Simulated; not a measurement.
# SO (triplet): energies up the ladder

Aim: energies up the ladder, for SO (triplet), with the cost of each level. Spin multiplicity 3.

Program: an electronic-structure code. Level of theory: the levels named in each step. These are calculated values, not measurements.

**The experiment to reproduce.**

Sulphur monoxide is a diatomic radical with a X ³Σ⁻ ground state. The ground-state values below come from millimetre-wave to terahertz rotational spectroscopy of the gas at room temperature, the radical being made in a DC discharge [1]. Their uncertainties are one standard deviation.

The rotational constant B of the ground vibrational level is 21523.55568 ± 0.00026 MHz for ³²S¹⁶O, 21102.73094 ± 0.00043 MHz for ³⁴S¹⁶O, 20677.80826 ± 0.00076 MHz for ³²S¹⁷O and 19929.27860 ± 0.00042 MHz for ³²S¹⁸O [1]. Zero-point vibration places B for the main species roughly 0.4% below the equilibrium constant, a difference far larger than the experimental error.

The electron spin-spin constant λ, equal to half the zero-field splitting parameter D, is 158254.386 ± 0.008 MHz (about 5.3 cm⁻¹) in ³²S¹⁶O and 158236.11 ± 0.04 MHz in ³²S¹⁸O [1]. For ¹⁷O in ³²S¹⁷O, the hyperfine structure gives a Fermi contact constant b_F of −39.784 ± 0.017 MHz, a dipolar constant c of 95.359 ± 0.030 MHz and a quadrupole coupling eQq of −3.737 ± 0.078 MHz [1].

Excited states of ³²S¹⁶O were measured by Fourier-transform ultraviolet absorption in a microwave discharge seeded with SO₂ [2]. The term energies of single vibrational levels, counted from the minimum of the ground-state potential, are 39491.262 ± 0.027 cm⁻¹ for A ³Π (v=2), 44954.26 ± 0.16 cm⁻¹ for B ³Σ⁻ (v=5) and 45420.583 ± 0.079 cm⁻¹ for C ³Π (v=1) [2]. They are therefore neither equilibrium term energies nor transition energies from the lowest level. The rotational constants of the same levels are 0.56824 ± 0.00010, 0.4738 ± 0.0005 and 0.56302 ± 0.00024 cm⁻¹ respectively [2].

The spin-orbit constant is 155.416 ± 0.016 cm⁻¹ in A (v=2) and −181.858 ± 0.092 cm⁻¹ in C (v=1), while λ is 3.051 ± 0.012 cm⁻¹ in B (v=8) [2]. The constants given for the B and C levels are deperturbed: the effect of interactions between levels has been removed through a model [2].

Morse potentials give equilibrium bond lengths of 1.77526 ± 0.00005 Å for the B state, valid up to v=14, and 1.65708 ± 0.00006 Å for the C state, valid up to v=4 [2]. Both lengths depend on the assumed form of the curve.

A further absorption band has been tentatively assigned to a ¹Π upper state. Under that assumption the state has an equilibrium term energy of 55397 ± 5 cm⁻¹, a harmonic wavenumber of 1321 ± 5 cm⁻¹ and an equilibrium rotational constant of 0.766 ± 0.010 cm⁻¹ [2]. These three constants stand or fall with the assignment.

Sources

[1] "Rare isotopic species of sulphur monoxide: the rotational spectrum in the THz region" (2015, arXiv:1509.06566)
[2] "Ultraviolet photoabsorption in the $B\,{}^3{\Sigma}^- - X\,{}^3{\Sigma}^-$ and $C\,{}^3{\Pi} - X\,{}^3{\Sigma}^-$ band systems of SO sulphur isotopologues" (2023, arXiv:2301.05230)

Compared below:

A printed reference work, textbook reports, for the gas of OS: dipole moment 1.55 D.

How close the calculation comes is told below.

### 1 The system as given

Bond lengths: O1–S2 1.467 Å.

Coordinates:

```xyz
2

O     0.0000    0.0000    0.0000
S     0.0000    0.0000    1.4672
```

### 2 A rough first relaxation, PBE-D4/def2-SVPD

input.yaml

```yaml
crystal:
  periodic: [false, false, false]
  atoms:
    - { symbol: O, position_ang: [0.0, 0.0, 0.0] }
    - { symbol: S, position_ang: [0.0, 0.0, 1.46725] }
magnetization:
  spin_polarized: true
  initial_magnetization: 2
basis:
  gaussian: { orbitals: def2-SVPD }
hamiltonian:
  xc: pbe
  dispersion: d4
relax:
  f_tol: 0.03
  max_steps: 200
```

Run with:

```
$ dft run input.yaml --threads 2 --pin off --max-ram 5120MiB --backend cpu --events-out ev --progress --plain --runs-dir out
```

Output, shortened:

```text
Warning: RAYON_NUM_THREADS=2 ignored (pool sized by the plan → 2); use --threads N
[...]
Functional definition: PBE
[...]
455 factors; their error is unknown
[...]
mean field -12869.40068652 eV, -472.9417520367 hartree, gradient 1.5e-5 eV, S^2 2.003716; 0 other end points of the search recorded, 0 dependent functions left out
[...]
reference -12869.40073355 eV, -472.9417537648 hartree; 13, 11 occupied and 37, 39 virtual orbitals, 455 factors
relax step   1: F+E_penalty+E_count = -12869.41881348 eV  Δ(F+E_penalty+E_count) = +0.000e0 eV  max|allowed force component| = 3.478e0 eV/Å  Δτ_max = 0.0000 Å  (26 SCF iters, accepted)
[...]
relax step   4: F+E_penalty+E_count = -12869.52038853 eV  Δ(F+E_penalty+E_count) = -4.663e-4 eV  max|allowed force component| = 3.050e-2 eV/Å  Δτ_max = 0.0026 Å  (29 SCF iters, accepted)
[...]
relax step   5: F+E_penalty+E_count = -12869.52039858 eV  Δ(F+E_penalty+E_count) = -1.004e-5 eV  max|allowed force component| = 1.425e-4 eV/Å  Δτ_max = 0.0003 Å  (21 SCF iters, accepted)
455 factors; their error is unknown
mean field -12869.50231671 eV, -472.9454868771 hartree, gradient 3.1e-5 eV, S^2 2.004029; 1 other end points of the search recorded, 0 dependent functions left out
[...]
reference -12869.50236321 eV, -472.9454885861 hartree; 13, 11 occupied and 37, 39 virtual orbitals, 455 factors
Total energy: -12869.52044508 eV, -472.9461530824 hartree
Atom 0 at    -0.000000    -0.000000    -0.031072 Å, force    -0.000000     0.000000     0.000143 eV/Å
Atom 1 at     0.000000     0.000000     1.498322 Å, force     0.000000    -0.000000    -0.000143 eV/Å
Dipole moment:     0.000000    -0.000000     0.308058 e Å
```

It took 3.2 s on 2 threads of Arm Neoverse V1, shared host; peak memory 0.098 GiB.

Step by step:

```csv
step,energy from step 1 (eV),largest force component (eV/Å)
1,0.0000,3.4780
2,-0.0706,1.8185
3,-0.1011,0.2122
4,-0.1016,0.0305
5,-0.1016,0.0001
```

Step 1 is the start.

Before: Bond lengths: O1–S2 1.467 Å.

After: Bond lengths: O1–S2 1.529 Å.

### 3 Relaxation, PBE0-D4/def2-TZVPPD

input.yaml

```yaml
crystal:
  periodic: [false, false, false]
  atoms:
    - { symbol: O, position_ang: [0.0, 0.0, -0.03107245] }
    - { symbol: S, position_ang: [0.0, 0.0, 1.49832245] }
magnetization:
  spin_polarized: true
  initial_magnetization: 2
basis:
  gaussian: { orbitals: def2-TZVPPD.json }
hamiltonian:
  xc: pbe0
  dispersion: d4
relax:
  f_tol: 0.002
  max_steps: 150
```

Run with:

```
$ dft run input.yaml --threads 2 --pin off --max-ram 5120MiB --backend cpu --events-out ev --progress --plain --runs-dir out
```

Output, shortened:

```text
Warning: RAYON_NUM_THREADS=2 ignored (pool sized by the plan → 2); use --threads N
[...]
Functional definition: PBE0
[...]
540 factors; their error is unknown
[...]
mean field -12876.23457221 eV, -473.1928927033 hartree, gradient 1.7e-5 eV, S^2 2.012358; 0 other end points of the search recorded, 0 dependent functions left out
[...]
reference -12876.23461212 eV, -473.1928941701 hartree; 13, 11 occupied and 78, 80 virtual orbitals, 540 factors
[...]
reference -12876.30033833 eV, -473.1953095638 hartree; 13, 11 occupied and 78, 80 virtual orbitals, 540 factors
Total energy: -12876.31513073 eV, -473.1958531744 hartree
Atom 0 at    -0.000000    -0.000000    -0.005766 Å, force    -0.000000    -0.000000     0.000032 eV/Å
Atom 1 at     0.000000     0.000000     1.473016 Å, force     0.000000     0.000000    -0.000032 eV/Å
Dipole moment:    -0.000000     0.000000     0.310684 e Å
```

Wall time 7.7 s (2 threads of Arm Neoverse V1, shared host); peak memory 0.14 GiB.

Step by step:

```csv
step,energy from step 1 (eV),largest force component (eV/Å)
1,0.0000,2.4719
2,-0.0453,1.4412
3,-0.0654,0.1967
4,-0.0657,0.0491
5,-0.0658,0.0068
6,-0.0658,0.0000
```

Step 1 is the start.

Before: Bond lengths: O1–S2 1.529 Å.

After: Bond lengths: O1–S2 1.479 Å.

### 4 Frequencies, PBE0-D4/def2-TZVPPD

input.yaml

```yaml
crystal:
  periodic: [false, false, false]
  atoms:
    - { symbol: O, position_ang: [0.0, 0.0, -0.00576645] }
    - { symbol: S, position_ang: [0.0, 0.0, 1.47301645] }
magnetization:
  spin_polarized: true
  initial_magnetization: 2
basis:
  gaussian: { orbitals: def2-TZVPPD.json }
hamiltonian:
  xc: pbe0
  dispersion: d4
phonons: {}
```

Run with:

```
$ dft run input.yaml --threads 2 --pin off --max-ram 5120MiB --backend cpu --events-out ev --progress --plain --runs-dir out
```

Output, shortened:

```text
Warning: RAYON_NUM_THREADS=2 ignored (pool sized by the plan → 2); use --threads N
[...]
[... 1 set-up line as earlier in the session ...]
[...]
540 factors; their error is unknown
[...]
mean field -12876.30029735 eV, -473.1953080579 hartree, gradient 2.5e-6 eV, S^2 2.011445; 0 other end points of the search recorded, 0 dependent functions left out
[...]
reference -12876.30033833 eV, -473.1953095638 hartree; 13, 11 occupied and 78, 80 virtual orbitals, 540 factors
[...]
reference -12876.30015914 eV, -473.1953029787 hartree; 13, 11 occupied and 78, 80 virtual orbitals, 540 factors
Total energy: -12876.31513073 eV, -473.1958531744 hartree
Atom 0 at     0.000000     0.000000    -0.005766 Å, force     0.000000    -0.000000     0.000030 eV/Å
Atom 1 at     0.000000     0.000000     1.473016 Å, force    -0.000000     0.000000    -0.000030 eV/Å
Dipole moment:     0.000000    -0.000000     0.310684 e Å
Vibrations: 1201.57 cm⁻¹, zero-point energy 0.074488 eV
```

It took 10 s on 2 threads of Arm Neoverse V1, shared host; peak memory 0.14 GiB.

Harmonic frequencies (cm⁻¹; negative: imaginary): 1202.

### 5 Single point, PBE-D4/def2-TZVPPD

input.yaml: that of step 4 with these lines changed.

```diff
@@ -11,4 +11,3 @@
 hamiltonian:
-  xc: pbe0
+  xc: pbe
   dispersion: d4
-phonons: {}
```

Run with:

```
$ dft run input.yaml --threads 2 --pin off --max-ram 5120MiB --backend cpu --events-out ev --progress --plain --runs-dir out
```

Output, shortened:

```text
Warning: RAYON_NUM_THREADS=2 ignored (pool sized by the plan → 2); use --threads N
[...]
[... 1 set-up line as earlier in the session ...]
[...]
502 factors; their error is unknown
[...]
mean field -12875.71125212 eV, -473.1736610448 hartree, gradient 1.0e-5 eV, S^2 2.004704; 0 other end points of the search recorded, 0 dependent functions left out
reference -12875.71131097 eV, -473.1736632077 hartree; 13, 11 occupied and 78, 80 virtual orbitals, 502 factors
Total energy: -12875.72942961 eV, -473.1743290552 hartree
```

Wall time 0.89 s (2 threads of Arm Neoverse V1, shared host); peak memory 0.12 GiB.

### 6 Single point, r2SCAN-D4/def2-TZVPPD

input.yaml: that of step 5 with these lines changed.

```diff
@@ -11,3 +11,3 @@
 hamiltonian:
-  xc: pbe
+  xc: r2scan
   dispersion: d4
```

Run with:

```
$ dft run input.yaml --threads 2 --pin off --max-ram 5120MiB --backend cpu --events-out ev --progress --plain --runs-dir out
```

Output, shortened:

```text
Warning: RAYON_NUM_THREADS=2 ignored (pool sized by the plan → 2); use --threads N
[...]
Functional definition: r2SCAN
[...]
502 factors; their error is unknown
[...]
mean field -12880.62678597 eV, -473.3543035819 hartree, gradient 7.7e-5 eV, S^2 2.012087; 0 other end points of the search recorded, 0 dependent functions left out
reference -12880.62680758 eV, -473.3543043760 hartree; 13, 11 occupied and 78, 80 virtual orbitals, 502 factors
Total energy: -12880.63060671 eV, -473.3544439917 hartree
```

Run time: 1.9 s. Hardware: 2 threads of Arm Neoverse V1, shared host; peak memory 0.15 GiB.

### 7 Single point, B3LYP-D4/def2-TZVPPD

input.yaml: that of step 6 with these lines changed.

```diff
@@ -11,3 +11,3 @@
 hamiltonian:
-  xc: r2scan
+  xc: { name: B3LYP }
   dispersion: d4
```

Run with:

```
$ dft run input.yaml --threads 2 --pin off --max-ram 5120MiB --backend cpu --events-out ev --progress --plain --runs-dir out
```

Output, shortened:

```text
Warning: RAYON_NUM_THREADS=2 ignored (pool sized by the plan → 2); use --threads N
[...]
Functional definition: B3LYP
[...]
528 factors; their error is unknown
[...]
mean field -12882.71742177 eV, -473.4311330306 hartree, gradient 2.8e-5 eV, S^2 2.009675; 0 other end points of the search recorded, 0 dependent functions left out
reference -12882.71763976 eV, -473.4311410414 hartree; 13, 11 occupied and 78, 80 virtual orbitals, 528 factors
Total energy: -12882.74755111 eV, -473.4322402632 hartree
```

Wall time 1.3 s (2 threads of Arm Neoverse V1, shared host); peak memory 0.13 GiB.

### 8 Single point, wB97M-V/def2-TZVPPD

input.yaml: that of step 7 with these lines changed.

```diff
@@ -11,3 +11,2 @@
 hamiltonian:
-  xc: { name: B3LYP }
-  dispersion: d4
+  xc: { name: wB97M-V }
```

Run with:

```
$ dft run input.yaml --threads 2 --pin off --max-ram 5120MiB --backend cpu --events-out ev --progress --plain --runs-dir out
```

Output, shortened:

```text
Warning: RAYON_NUM_THREADS=2 ignored (pool sized by the plan → 2); use --threads N
[...]
Functional definition: wB97M-V
[...]
  gx(w, u) = 1 - cx + cx01*u + cx10*w
  gss(w, u) = css00 + css04*u^4 + css10*w + css20*w^2 + css43*w^4*u^3
  gos(w, u) = cos00 + cos10*w + (cos20 + cos21*u)*w^2 + (cos60 + cos61*u)*w^6
[...]
      + integral(e_c_pw_mod_opposite_spin*gos(b97_w_opposite, b97_u_opposite)) + vv10(b, c)
502 factors; their error is unknown
113 factors; integrals over basis functions are off by at most 1.3e-4 eV
[...]
mean field -12881.10424685 eV, -473.3718499458 hartree, gradient 2.9e-5 eV, S^2 2.008244; 0 other end points of the search recorded, 0 dependent functions left out
reference -12881.10430689 eV, -473.3718521522 hartree; 13, 11 occupied and 78, 80 virtual orbitals, 502 factors
Total energy: -12881.10430689 eV, -473.3718521522 hartree
```

Wall time 3.3 s (2 threads of Arm Neoverse V1, shared host); peak memory 0.2 GiB.

### 9 Single point, B2PLYP/def2-TZVPPD

input.yaml: that of step 8 with these lines changed.

```diff
@@ -11,2 +11,2 @@
 hamiltonian:
-  xc: { name: wB97M-V }
+  xc: { name: B2PLYP }
```

Run with:

```
$ dft run input.yaml --threads 2 --pin off --max-ram 5120MiB --backend cpu --events-out ev --progress --plain --runs-dir out
```

Output, shortened:

```text
Warning: RAYON_NUM_THREADS=2 ignored (pool sized by the plan → 2); use --threads N
[...]
Functional definition: B2PLYP
[...]
550 factors; integrals over basis functions are off by at most 1.1e-3 eV
[...]
mean field -12874.18426188 eV, -473.1175451884 hartree, gradient 4.0e-6 eV, S^2 2.023938; 0 other end points of the search recorded, 0 dependent functions left out
6 core orbitals not correlated: weight in the atoms' cores, before any rotation towards them, 1.000 or more for the frozen orbitals, at most 0.000 for the correlated occupied ones
reference -12874.18439438 eV, -473.1175500580 hartree; 7, 5 occupied and 78, 80 virtual orbitals, 550 factors
second order -12.81249180 eV of doubles, -0.00000000 eV of singles
Total energy: -12877.64376717 eV, -473.2446796631 hartree
```

It took 1.7 s on 2 threads of Arm Neoverse V1, shared host; peak memory 0.13 GiB.

### 10 Single point, LDA/def2-TZVPPD

input.yaml: that of step 9 with these lines changed.

```diff
@@ -11,2 +11,2 @@
 hamiltonian:
-  xc: { name: B2PLYP }
+  xc: lda
```

Run with:

```
$ dft run input.yaml --threads 2 --pin off --max-ram 5120MiB --backend cpu --events-out ev --progress --plain --runs-dir out
```

Output, shortened:

```text
Warning: RAYON_NUM_THREADS=2 ignored (pool sized by the plan → 2); use --threads N
[...]
Functional definition: SPW92
[...]
502 factors; their error is unknown
[...]
mean field -12830.47757138 eV, -471.5113539383 hartree, gradient 5.0e-5 eV, S^2 2.002908; 0 other end points of the search recorded, 0 dependent functions left out
reference -12830.47761917 eV, -471.5113556943 hartree; 13, 11 occupied and 78, 80 virtual orbitals, 502 factors
Total energy: -12830.47761917 eV, -471.5113556943 hartree
```

Run time: 0.61 s. Hardware: 2 threads of Arm Neoverse V1, shared host; peak memory 0.12 GiB.

### 11 Single point, PBE0-D4/def2-SVPD

input.yaml: that of step 10 with these lines changed.

```diff
@@ -9,4 +9,5 @@
 basis:
-  gaussian: { orbitals: def2-TZVPPD.json }
+  gaussian: { orbitals: def2-SVPD }
 hamiltonian:
-  xc: lda
+  xc: pbe0
+  dispersion: d4
```

Run with:

```
$ dft run input.yaml --threads 2 --pin off --max-ram 5120MiB --backend cpu --events-out ev --progress --plain --runs-dir out
```

Output, shortened:

```text
Warning: RAYON_NUM_THREADS=2 ignored (pool sized by the plan → 2); use --threads N
[...]
[... 1 set-up line as earlier in the session ...]
[...]
466 factors; integrals over basis functions are off by at most 8.8e-4 eV
[...]
mean field -12870.00990145 eV, -472.9641402722 hartree, gradient 1.5e-5 eV, S^2 2.009716; 0 other end points of the search recorded, 0 dependent functions left out
reference -12870.00993826 eV, -472.9641416251 hartree; 13, 11 occupied and 37, 39 virtual orbitals, 466 factors
Total energy: -12870.02473066 eV, -472.9646852357 hartree
```

Run time: 0.64 s. Hardware: 2 threads of Arm Neoverse V1, shared host; peak memory 0.095 GiB.

### 12 Single point, PBE-D4/def2-SVPD

input.yaml: that of step 11 with these lines changed.

```diff
@@ -11,3 +11,3 @@
 hamiltonian:
-  xc: pbe0
+  xc: pbe
   dispersion: d4
```

Run with:

```
$ dft run input.yaml --threads 2 --pin off --max-ram 5120MiB --backend cpu --events-out ev --progress --plain --runs-dir out
```

Output, shortened:

```text
Warning: RAYON_NUM_THREADS=2 ignored (pool sized by the plan → 2); use --threads N
[...]
[... 1 set-up line as earlier in the session ...]
[...]
455 factors; their error is unknown
[...]
mean field -12869.43647326 eV, -472.9430671749 hartree, gradient 1.9e-5 eV, S^2 2.003776; 0 other end points of the search recorded, 0 dependent functions left out
reference -12869.43652018 eV, -472.9430688991 hartree; 13, 11 occupied and 37, 39 virtual orbitals, 455 factors
Total energy: -12869.45463881 eV, -472.9437347467 hartree
```

It took 0.52 s on 2 threads of Arm Neoverse V1, shared host; peak memory 0.088 GiB.

### 13 Single point, CCSD(T)/def2-TZVPPD

input.yaml: that of step 12 with these lines changed.

```diff
@@ -9,5 +9,6 @@
 basis:
-  gaussian: { orbitals: def2-SVPD }
-hamiltonian:
-  xc: pbe
-  dispersion: d4
+  gaussian: { orbitals: def2-TZVPPD.json }
+correlation:
+  method: ccsd_t
+scf:
+  omitted_lower_state_checks: [cluster_reference]
```

Run with:

```
$ dft run input.yaml --threads 2 --pin off --max-ram 5120MiB --backend cpu --events-out ev --progress --plain --runs-dir out
```

Output, shortened:

```text
Warning: RAYON_NUM_THREADS=2 ignored (pool sized by the plan → 2); use --threads N
[...]
Functional definition: HF
[...]
550 factors; integrals over basis functions are off by at most 1.1e-3 eV
[...]
mean field -12854.83561398 eV, -472.4064954932 hartree, gradient 4.8e-6 eV, S^2 2.057328; 2 other end points of the search recorded, 0 dependent functions left out
6 core orbitals not correlated: weight in the atoms' cores, before any rotation towards them, 1.000 or more for the frozen orbitals, at most 0.000 for the correlated occupied ones
reference -12854.83561398 eV, -472.4064954932 hartree; 7, 5 occupied and 78, 80 virtual orbitals, 550 factors
second order -10.22937266 eV of doubles, -0.00000000 eV of singles
cycle   1  -10.14996335 eV  change    7.9e-2 eV  update   9.4e-2
[...]
cycle  10  -10.59769783 eV  change    1.4e-5 eV  update   9.0e-6
perturbative correction -0.51048602 eV, -0.0187600151 hartree
Total energy: -12865.94379783 eV, -472.8147137201 hartree
Checks for a lower state left out: cluster_reference
```

It took 3.6 s on 2 threads of Arm Neoverse V1, shared host; peak memory 0.37 GiB.

### 14 Single point, CCSD(T)/def2-QZVPPD

input.yaml: that of step 13 with these lines changed.

```diff
@@ -9,3 +9,3 @@
 basis:
-  gaussian: { orbitals: def2-TZVPPD.json }
+  gaussian: { orbitals: def2-QZVPPD.json }
 correlation:
```

Run with:

```
$ dft run input.yaml --threads 2 --pin off --max-ram 5120MiB --backend cpu --events-out ev --progress --plain --runs-dir out
```

Output, shortened:

```text
Warning: RAYON_NUM_THREADS=2 ignored (pool sized by the plan → 2); use --threads N
[...]
[... 1 set-up line as earlier in the session ...]
[...]
876 factors; integrals over basis functions are off by at most 1.2e-3 eV
[...]
mean field -12855.23130991 eV, -472.4210370503 hartree, gradient 2.3e-6 eV, S^2 2.058101; 2 other end points of the search recorded, 0 dependent functions left out
6 core orbitals not correlated: weight in the atoms' cores, before any rotation towards them, 1.000 or more for the frozen orbitals, at most 0.000 for the correlated occupied ones
reference -12855.23130991 eV, -472.4210370503 hartree; 7, 5 occupied and 132, 134 virtual orbitals, 876 factors
second order -11.04427830 eV of doubles, -0.00000000 eV of singles
cycle   1  -10.85361367 eV  change    1.9e-1 eV  update   9.4e-2
[...]
cycle  10  -11.30738606 eV  change    1.3e-5 eV  update   9.7e-6
perturbative correction -0.57517040 eV, -0.0211371224 hartree
Total energy: -12867.11386636 eV, -472.8577129458 hartree
Checks for a lower state left out: cluster_reference
```

Run time: 15 s. Hardware: 2 threads of Arm Neoverse V1, shared host; peak memory 1.3 GiB.

### 15 Extrapolation to the basis-set limit

CCSD(T)/CBS estimate, frozen core: CCSD(T) correlation extrapolated, from def2-TZVPPD and def2-QZVPPD: mean field -12855.2858 eV, total -12867.7420 eV. The exponents are 7.88 (mean field) and 2.97 (correlation).

### 16 The anion of multiplicity 2 at the same geometry, PBE0-D4/def2-TZVPPD

input.yaml

```yaml
crystal:
  periodic: [false, false, false]
  atoms:
    - { symbol: O, position_ang: [0.0, 0.0, -0.00576645] }
    - { symbol: S, position_ang: [0.0, 0.0, 1.47301645] }
magnetization:
  spin_polarized: true
  initial_magnetization: 1
total_charge: -1
basis:
  gaussian: { orbitals: def2-TZVPPD.json }
hamiltonian:
  xc: pbe0
  dispersion: d4
```

Run with:

```
$ dft run input.yaml --threads 2 --pin off --max-ram 5120MiB --backend cpu --events-out ev --progress --plain --runs-dir out
```

Output, shortened:

```text
Warning: RAYON_NUM_THREADS=2 ignored (pool sized by the plan → 2); use --threads N
[...]
[... 1 set-up line as earlier in the session ...]
[...]
540 factors; their error is unknown
[...]
mean field -12877.18669953 eV, -473.2278827371 hartree, gradient 2.0e-5 eV, S^2 0.756962; 0 other end points of the search recorded, 0 dependent functions left out
reference -12877.18672739 eV, -473.2278837609 hartree; 13, 12 occupied and 78, 79 virtual orbitals, 540 factors
Total energy: -12877.20588217 eV, -473.2285876862 hartree
```

Run time: 1.1 s. Hardware: 2 threads of Arm Neoverse V1, shared host; peak memory 0.14 GiB.

(Part 1 of 2 ends here.)
